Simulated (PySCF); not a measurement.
**HNO2 (nitrous acid) at B3LYP/STO-3G**

Aim: the vertical ionisation energy of HNO2 (nitrous acid) at B3LYP/STO-3G, from 2 runs. The job is set up through a Python script.

The results are computed with PySCF 2.14.0.

7 further runs of the same task are left out: 7 set aside as unsound or not needed.

**What is known from experiment.**

Nitrous acid has planar trans and cis conformers, which need separate calculations. For the ideal gas at 0 K, a reference work gives formation enthalpies from the elements of $-17.37 \pm 0.32$ kcal/mol (trans) and $-16.85 \pm 0.32$ kcal/mol (cis) [1]. Another compilation gives $-78.66$ and $-76.57$ kJ/mol, respectively, for the gas [2]; these fit room temperature rather than 0 K, since the thermal shift makes the formation enthalpy more negative by roughly 6 kJ/mol. Both place trans lower, by $0.52$ kcal/mol [1] and $2.09$ kJ/mol [2]. Zero-point energy makes the 0 K formation enthalpies less negative than static reaction energies, by roughly 5 kcal/mol. The total dipole moment of the gas-phase cis conformer is compiled as $1.423$ D [4].

Infrared spectra were taken at 11 K in solid argon, on material sublimed from electron-irradiated ice and redeposited with the argon; both conformers were identified by comparison with literature band positions [3]. The trans lines include the O–H stretch at $3568.4$ cm$^{-1}$, the N=O stretch at $1688.1$ cm$^{-1}$ and, as the lower member of a close pair, the N–O–H bend at $1263.8$ cm$^{-1}$ [3]. For cis, the N=O stretch lies at $1632.8$ cm$^{-1}$ and the N–O stretch at $850.2$ cm$^{-1}$ [3]. These are anharmonic fundamentals of a molecule held in a matrix. A harmonic calculation should place the O–H stretch higher, by roughly 200 cm$^{-1}$, mostly through anharmonicity, with a smaller contribution from the lowering of this mode by argon.

Sources

[1] a printed reference work, on enthalpies of formation of small gas molecules
[2] a printed reference work, on thermochemical data and chemical exergy of inorganic compounds
[3] "VIZSLA -- Versatile Ice Zigzag Sublimation Setup for Laboratory Astrochemistry" (2021, arXiv:2107.00445)
[4] a printed reference work, on electric dipole moments of small molecules

The runs below aren't set against these values.

## Step 1: The system as given

The species is HNO2 (4 atoms), meant as a singlet with charge 0. SMILES: `O=NO`. Geometry: relaxed at PBE0-D4/def2-TZVP.

Bond lengths: O1–N2 1.162 Å, N2–O3 1.397 Å, O3–H4 0.967 Å. Angles: O1–N2–O3 111.2°, N2–O3–H4 102.9°.

## Step 2: A single-point energy at B3LYP/STO-3G

input.py

```python
# nitrous acid
from pyscf import gto, dft

mol = gto.M(
    atom='''
O        0.413650       0.047230       1.437260
N        0.320150      -0.419400       0.377370
O       -0.362650       0.434660      -0.492650
H       -0.371140      -0.062490      -1.321980
''',
    max_memory=1860,
    verbose=3,
    basis='sto-3g',
)

ks = dft.RKS(mol)
ks.xc = 'b3lyp'
ks.grids.level = 5
ks.conv_tol = 1e-10
ks.kernel()
if not ks.converged:
    ks = ks.newton().run(ks.mo_coeff, ks.mo_occ)

e_final = ks.e_tot
print('E(%s) = %.9f' % ('B3LYP', e_final))
```

Run with:

```console
OMP_NUM_THREADS=1 python input.py
```

What it wrote:

```text
converged SCF energy = -202.863610795853
E(B3LYP) = -202.863610796
```

It took 2.1 s on 1 thread of Arm Neoverse V2, shared host; peak memory 0.18 GiB.

## Step 3: The doublet cation, same level

job.py

```python
from pyscf import gto, dft

molecule = gto.M(
    atom=[
    ('O', (0.413650, 0.047230, 1.437260)),
    ('N', (0.320150, -0.419400, 0.377370)),
    ('O', (-0.362650, 0.434660, -0.492650)),
    ('H', (-0.371140, -0.062490, -1.321980)),
],
    basis='sto-3g',
    max_memory=1860,
    spin=1,
    charge=1,
    verbose=3,
)

mf = dft.UKS(molecule)
mf.xc = 'b3lyp'
mf.conv_tol = 1e-10
mf.grids.level = 5
mf.kernel()
if not mf.converged:
    mf = mf.newton().run(mf.mo_coeff, mf.mo_occ)

etot = mf.e_tot
print('Final energy', etot)
```

Run with:

```console
OMP_NUM_THREADS=1 python job.py
```

What it wrote:

```text
WARN: HOMO -0.233494220834842 >= LUMO -0.233494220834843

converged SCF energy = -202.550349623305  <S^2> = 0.75741116  2S+1 = 2.0073975
Final energy -202.55034962330475
```

It took 4.5 s on 1 thread of Arm Neoverse V2, shared host; peak memory 0.19 GiB.

## Step 4: Results

At B3LYP/STO-3G:

```
                                          quantity          value
                        singlet HNO2: total energy  -202.86361 Eh
                       singlet HNO2: dipole moment         1.72 D
                         singlet HNO2: HOMO energy       -3.94 eV
                         singlet HNO2: LUMO energy        1.21 eV
                       singlet HNO2: HOMO–LUMO gap        5.15 eV
                      doublet cation: total energy  -202.55035 Eh
doublet cation: HOMO energy (highest over α and β)      -17.17 eV
 doublet cation: LUMO energy (lowest over α and β)      -13.05 eV
                              doublet cation: ⟨S²⟩          0.757
vertical ionisation energy (to the doublet cation)       8.524 eV
```

In words: Removing an electron at fixed nuclei costs 8.52 eV (197 kcal/mol). The negative HOMO energy of the first species, 3.94 eV, lies 4.58 eV below that difference. In a minimal basis such a difference can be off by several eV, whatever the method. Mulliken charges (singlet HNO2) run from -0.19 on O3 to +0.23 on H4; they depend strongly on the basis. Mulliken charges (doublet cation) run from +0.03 on O3 to +0.39 on H4.
